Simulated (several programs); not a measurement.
**What each method gives for MgS (Fm-3m)**

Measured values to be reproduced:
- volume: 17.6 Å³ an atom (from the lattice constants; cubic cell edge; 294.15 K; a printed reference work on lattice parameters of rock-salt type crystals)

MgS (started from an entry of an open crystallographic database), relaxed with r2SCAN in the unnamed code, was computed with several methods. It is cubic, Fm-3m (No. 225); conventional cell a = 5.203 Å, 17.61 Å³ an atom. Mg is surrounded by 6 S at 2.60 Å; S is surrounded by 6 Mg at 2.60 Å. Calculated for a static, non-magnetic cell.

```
Mg S
1.0
     0.00000    2.60152    2.60152
     2.60152    0.00000    2.60152
     2.60152    2.60152    0.00000
Mg S
1 1
Direct
  0.00000 0.00000 0.00000
  0.50000 0.50000 0.50000
```

Gaps and times are for a single point on this cell; volume and bulk modulus come from each method's own relaxation or energy curve at fixed shape. Times are rough, from shared hosts (Arm Neoverse V1; Arm Neoverse V2; NVIDIA H100 80GB HBM3), and each method has its own mesh and cell size. A dagger marks a closed or tiny gap in a crystal that DFT finds insulating: a failure of the method or a wrong SCF state. PM6 (MOPAC), PM7 (MOPAC), GFN1-xTB (tblite), GFN2-xTB (tblite) treat a cluster of cells at its zone centre, which samples few k points: where these miss a band edge, the gap comes out too large for that reason alone. Gaps from k meshes are read at a limited set of points (mesh, symmetry points, PBE's band edges), so each method's own least gap may be somewhat smaller. xTB and the PM methods were fitted mostly to molecules, and can miss a solid's gap by electronvolts. Minimal bases can be far off for gaps. Times of the plane-wave ladder aren't listed, since it ran on unlike processors and cards. GLLB-SC's gap includes the derivative discontinuity. G0W0 is at finite bands, cutoff and mesh. d marks a direct gap, i an indirect one (no mark: not told apart), a dash a value that wasn't computed or didn't pass its checks.

```tsv
method	kind	gap (eV)	own volume (Å³/atom)	bulk modulus (GPa)	atoms computed	processor time
PBEsol	semilocal	–	17.39	–	2	–
light PBE (260 eV and a coarse mesh)	light plane-wave	2.79 i	–	–	2	0.53 s
LDA	semilocal	2.56 i	16.87	–	2	–
PBE	semilocal	2.79 i	17.88	74	2	–
r2SCAN	semilocal	3.46 i	17.61	80	2	–
GFN1-xTB (tblite)	tight binding	0.02†	17.46	63	cluster	–
PM7 (MOPAC)	semi-empirical	0.62†	–	–	cluster	–
PM6 (MOPAC)	semi-empirical	0.79†	–	–	cluster	–
PBE/SZV (CP2K)	small basis	overlap 0.73†	–	–	2	–
G0W0@PBE (260 eV screening cutoff)	many-body	4.31	–	–	2	–
GFN2-xTB (tblite)	tight binding	0.53†	–	–	cluster	–
GLLB-SC (GPAW)	model potential	5.38	–	–	2	–
PBE/single zeta (GPAW)	small basis	3.25 i	–	–	2	–
PBE/DZVP (CP2K)	small basis	2.64 i	–	–	2	–
G0W0@LDA (140 eV screening cutoff)	many-body	4.07	–	–	2	–
G0W0@HSE06 (180 eV screening cutoff)	many-body	4.73	–	–	2	–
G0W0@r2SCAN (180 eV screening cutoff)	many-body	4.62	–	–	2	–
PBE0	hybrid	4.53 i	–	–	2	–
HSE06	hybrid	3.80 i	17.52	–	2	–
Hartree-Fock	exact exchange	10.33 i	–	–	2	–
DDH-PBE0	hybrid	4.07 i	–	–	2	–
r2SCANh	hybrid	4.06 i	–	–	2	–
G0W0@PBE0 (180 eV screening cutoff)	many-body	4.92	–	–	2	–
```

Against HSE06 (3.80 eV) and with closed or daggered gaps left aside, the nearest gap at the points sampled is that of r2SCANh (+0.26 eV) and the farthest that of Hartree-Fock (+6.53 eV). HSE06 is only a yardstick of convenience, and nearness to it can be luck.

Volumes against r2SCAN's: PBEsol -1.2 %, LDA -4.2 %, PBE +1.5 %, GFN1-xTB (tblite) -0.8 %, HSE06 -0.5 %.

Comparison with experiment:
- Volume, measured 17.6 Å³ an atom: PBEsol -1.2 %, LDA -4.2 %, PBE +1.6 %, r2SCAN 0.0 %, GFN1-xTB (tblite) -0.8 %, HSE06 -0.5 %.
The calculations are for a static lattice; samples hold vibrations, temperature and, in optical gaps, excitons. A measured value is shown where most reports agree with it, and only for the quantities listed.
